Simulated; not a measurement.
# KI: spectra, masses and deformation potentials, part 3 of 3

Aim: levels on a fine mesh, and what follows from them: optical spectra of independent particles, band edges or the Fermi surface. Runs: cell and atoms relaxed (PAW); reference run (PAW); unstrained (PAW); all lengths changed by -0.5 % (PAW); all lengths changed by +0.5 % (PAW); z strained by -0.5 %, x and y held (PAW); z strained by +0.5 %, x and y held (PAW); equal xy, yz and zx engineering shears of -0.5 % (PAW); equal xy, yz and zx engineering shears of +0.5 % (PAW); atom 1 moved by (0.010, 0.010, 0.010) Å (PAW); atom 1 moved by (-0.010, -0.010, -0.010) Å (PAW).

DFT LDA.

### 10 Equal xy, yz and zx engineering shears of -0.5 %, PAW

input.yaml reads:

```yaml
crystal:
  lattice:
    - [-0.01705738081, 3.40294747231, 3.40294747231]
    - [3.40294747231, -0.01705738081, 3.40294747231]
    - [3.40294747231, 3.40294747231, -0.01705738081]
  atoms:
    - { symbol: K, position: [0.0, 0.0, 0.0] }
    - { symbol: I, position: [0.5, 0.5, 0.5] }
kpoints:
  mp_grid: { grid: [6, 6, 6] }
scf:
  occupations: { method: fixed }
  convergence: { dr2_threshold: 1.0e-10 }
hamiltonian:
  xc: lda
  pseudopotentials: { kind: paw }
output:
  forces: true
  stress: true
  eigenstates:
    kpoints:
      - [0.0, 0.0, 0.0]
      - [0.0, -0.5, -0.5]
      - [-0.5, 0.0, -0.5]
      - [-0.5, -0.5, 0.0]
      - [-0.5, 0.0, 0.0]
      - [0.0, -0.5, 0.0]
      - [0.0, 0.0, -0.5]
      - [-0.5, -0.5, -0.5]
relax:
  f_tol: 0.002
  max_steps: 30
```

On the command line:

```sh
> dft run input.yaml --threads 1 --pin off --max-ram 3072MiB --backend cpu --events-out ev --progress --plain --runs-dir out
```

Standard output, cut to the lines that bear on the results:

```text
[...]
Pseudopotentials: kind: paw
Pseudopotential: K, paw, valence charge 9, recommended cutoff 420 eV (normal), K.paw
Pseudopotential: I, paw, valence charge 17, recommended cutoff 420 eV (normal), I.paw
Functional definition: SPW92
[...]
Crystal: 2 atoms, lattice volume = 79.405 Å³
Basis set: ecut = 420 eV, 1471 PW (Γ)
Bands: 17, of which v1, the nominal top of the filled ones, is band 13 counted from 1 (12 counted from 0)
[...]
  k-point 0: bands = ["-39.9263", "-39.9263", "-39.9226", "-39.9226", "-39.9219", "-25.1511", "-8.8530", "-8.8530", "-8.8528", "-7.9113", "2.8720", "2.8720", "2.8934", "6.7418", "9.0980", "9.0980", "9.1597"]
[...]
--- Relaxed structure (1 steps of the walk, 1 accepted, 0 SCFs on fresh bases) ---
  F+E_penalty+E_count = -8855.09705280 eV   max|allowed force component| = 3.629e-29 eV/Å
  atoms:
    - { symbol: K, position: [0.0, 0.0, 0.0] }
    - { symbol: I, position: [0.49999999999999994, 0.49999999999999994, 0.49999999999999994] }
```

It took 3.9 s on 1 thread of Arm Neoverse V1, shared host; peak memory 0.33 GiB.

Gap on the 6×6×6 mesh: 3.8484 eV.

### 11 Equal xy, yz and zx engineering shears of +0.5 %, PAW

Changes to input.yaml since step 10:

```diff
@@ -2,5 +2,5 @@
   lattice:
-    - [-0.01705738081, 3.40294747231, 3.40294747231]
-    - [3.40294747231, -0.01705738081, 3.40294747231]
-    - [3.40294747231, 3.40294747231, -0.01705738081]
+    - [0.01705738081, 3.42000485312, 3.42000485312]
+    - [3.42000485312, 0.01705738081, 3.42000485312]
+    - [3.42000485312, 3.42000485312, 0.01705738081]
   atoms:
```

On the command line:

```sh
> dft run input.yaml --threads 1 --pin off --max-ram 3072MiB --backend cpu --events-out ev --progress --plain --runs-dir out
```

Standard output, cut to the lines that bear on the results:

```text
[...]
[... 4 set-up lines as earlier in the session ...]
[...]
Crystal: 2 atoms, lattice volume = 79.405 Å³
Basis set: ecut = 420 eV, 1477 PW (Γ)
Bands: 17, of which v1, the nominal top of the filled ones, is band 13 counted from 1 (12 counted from 0)
[...]
  k-point 0: bands = ["-39.9263", "-39.9263", "-39.9228", "-39.9221", "-39.9221", "-25.1511", "-8.8530", "-8.8529", "-8.8529", "-7.9113", "2.8647", "2.8864", "2.8864", "6.7418", "9.0782", "9.1387", "9.1387"]
[...]
--- Relaxed structure (1 steps of the walk, 1 accepted, 0 SCFs on fresh bases) ---
  F+E_penalty+E_count = -8855.09705297 eV   max|allowed force component| = 5.036e-29 eV/Å
  atoms:
    - { symbol: K, position: [0.0, 0.0, 0.0] }
    - { symbol: I, position: [0.5000000000000001, 0.5000000000000001, 0.5000000000000001] }
```

Run time: 3.9 s. Hardware: 1 thread of Arm Neoverse V1, shared host; peak memory 0.33 GiB.

Gap on the 6×6×6 mesh: 3.8554 eV.

### 12 Atom 1 moved by (0.010, 0.010, 0.010) Å, PAW

input.yaml reads:

```yaml
crystal:
  lattice:
    - [0.0, 3.41147616271, 3.41147616271]
    - [3.41147616271, 0.0, 3.41147616271]
    - [3.41147616271, 3.41147616271, 0.0]
  atoms:
    - { symbol: K, position: [0.001465641195, 0.001465641195, 0.001465641195] }
    - { symbol: I, position: [0.5, 0.5, 0.5] }
kpoints:
  mp_grid: { grid: [6, 6, 6] }
scf:
  occupations: { method: fixed }
  convergence: { dr2_threshold: 1.0e-10 }
hamiltonian:
  xc: lda
  pseudopotentials: { kind: paw }
output:
  forces: true
  stress: true
  eigenstates:
    kpoints:
      - [0.0, 0.0, 0.0]
      - [0.0, -0.5, -0.5]
      - [-0.5, 0.0, -0.5]
      - [-0.5, -0.5, 0.0]
      - [-0.5, 0.0, 0.0]
      - [0.0, -0.5, 0.0]
      - [0.0, 0.0, -0.5]
      - [-0.5, -0.5, -0.5]
  eigenvalues: true
```

On the command line:

```sh
> dft run input.yaml --threads 1 --pin off --max-ram 3072MiB --backend cpu --events-out ev --progress --plain --runs-dir out
```

Standard output, cut to the lines that bear on the results:

```text
[...]
[... 4 set-up lines as earlier in the session ...]
[...]
Crystal: 2 atoms, lattice volume = 79.407 Å³
Basis set: ecut = 420 eV, 1471 PW (Γ)
Bands: 17, of which v1, the nominal top of the filled ones, is band 13 counted from 1 (12 counted from 0)
[...]
--- Stress (GPa, compression-positive) ---
       -0.036419      -0.000551      -0.000551
       -0.000551      -0.036419      -0.000551
       -0.000551      -0.000551      -0.036419
  P = ⅓ Tr σ = -0.0364 GPa (-0.364 kbar)
--- Band table (eV; the first three rows and the last of 32) ---
  k-point 0: bands = ["-39.9265", "-39.9265", "-39.9226", "-39.9226", "-39.9226", "-25.1511", "-8.8531", "-8.8530", "-8.8530", "-7.9114", "2.8787", "2.8787", "2.8788", "6.7417", "9.1182", "9.1182", "9.1187"]
[...]
```

Run time: 6.6 s. Hardware: 1 thread of Arm Neoverse V1, shared host; peak memory 0.33 GiB.

Gap on the 6×6×6 mesh: 3.8630 eV.

### 13 Atom 1 moved by (-0.010, -0.010, -0.010) Å, PAW

Changes to input.yaml since step 12:

```diff
@@ -6,3 +6,3 @@
   atoms:
-    - { symbol: K, position: [0.001465641195, 0.001465641195, 0.001465641195] }
+    - { symbol: K, position: [-0.001465641195, -0.001465641195, -0.001465641195] }
     - { symbol: I, position: [0.5, 0.5, 0.5] }
```

On the command line:

```sh
> dft run input.yaml --threads 1 --pin off --max-ram 3072MiB --backend cpu --events-out ev --progress --plain --runs-dir out
```

Standard output, cut to the lines that bear on the results:

```text
[...]
[... 4 set-up lines as earlier in the session ...]
[...]
Crystal: 2 atoms, lattice volume = 79.407 Å³
Basis set: ecut = 420 eV, 1471 PW (Γ)
Bands: 17, of which v1, the nominal top of the filled ones, is band 13 counted from 1 (12 counted from 0)
[...]
--- Stress (GPa, compression-positive) ---
       -0.036419      -0.000551      -0.000551
       -0.000551      -0.036419      -0.000551
       -0.000551      -0.000551      -0.036419
  P = ⅓ Tr σ = -0.0364 GPa (-0.364 kbar)
--- Band table (eV; the first three rows and the last of 32) ---
  k-point 0: bands = ["-39.9265", "-39.9265", "-39.9226", "-39.9226", "-39.9226", "-25.1511", "-8.8531", "-8.8530", "-8.8530", "-7.9114", "2.8787", "2.8787", "2.8788", "6.7417", "9.1182", "9.1182", "9.1187"]
[...]
```

Run time: 6.6 s. Hardware: 1 thread of Arm Neoverse V1, shared host; peak memory 0.33 GiB.

Gap on the 6×6×6 mesh: 3.8630 eV.

### 14 Side by side

| run | mesh | gap (eV) | direct gap (eV) | ε∞ (xx) |
| --- | --- | --- | --- | --- |
| reference run, PAW | 10×10×10 | 3.863 | 3.863 | 3.58 |

Deformation potentials: slopes of each set's centre against the top valence set, and in brackets the rate at which a degenerate set splits.

```
point        side  bands  level (eV)  d/d ln V (eV)  d/d εzz (eV)  d/d shear (eV)  d/d move (eV/Å)
    Γ     valence      3        0.00           0.00   0.00 (0.70)     0.00 (4.31)      0.00 (0.00)
    Γ  conduction      1        3.86          -2.66         -2.66            0.00             0.00
    X     valence      2       -0.44           0.61  -0.07 (0.84)     0.00 (4.10)      0.00 (0.00)
    X  conduction      1        4.51           2.11          1.78            0.00             0.00
    X     valence      2       -0.44           0.61          1.97     0.00 (4.10)      0.00 (0.00)
    X  conduction      1        4.51           2.11          2.77            0.00             0.00
    L     valence      2       -0.45           1.10   1.10 (0.54)    -1.03 (3.42)      0.00 (0.01)
    L  conduction      1        5.36          -0.99         -0.98           -0.60             0.00
    L     valence      2       -0.45           1.10   1.10 (0.54)            3.09             0.00
    L  conduction      1        5.36          -0.99         -0.98            1.79             0.00
```

### 15 Results

This closing draws on all 3 parts.

| quantity | value |
| --- | --- |
| gap (PAW) | 3.86 eV |
| least direct gap | 3.86 eV |
| ε∞ (xx, yy, zz) | 3.58, 3.58, 3.58 |
| strongest local maximum of Im εxx | 6.0 eV |
| peak of the loss function along x | 23.3 eV |
| volume deformation potential of the gap to Γ | -2.66 eV |

In words: The gap is 3.86 eV, direct. It is a Kohn-Sham gap, and the spectra are not shifted. Against the measured gap of KI, 6.32 eV (a printed reference work, monograph), the calculated 3.86 eV is off by -38.9 %. The calculation has no temperature and no spin-orbit coupling. The spectra hold no excitons and no local fields. The gap to Γ narrows as the cell expands, by 27 meV for each per cent of volume. Cautions: frozen-core PAW files fitted under PBE, their cores solved anew for the functional of the run; no spin-orbit coupling on heavy atoms; semilocal gaps are low, and what follows the gap (onsets, screening, light masses) shifts with it.
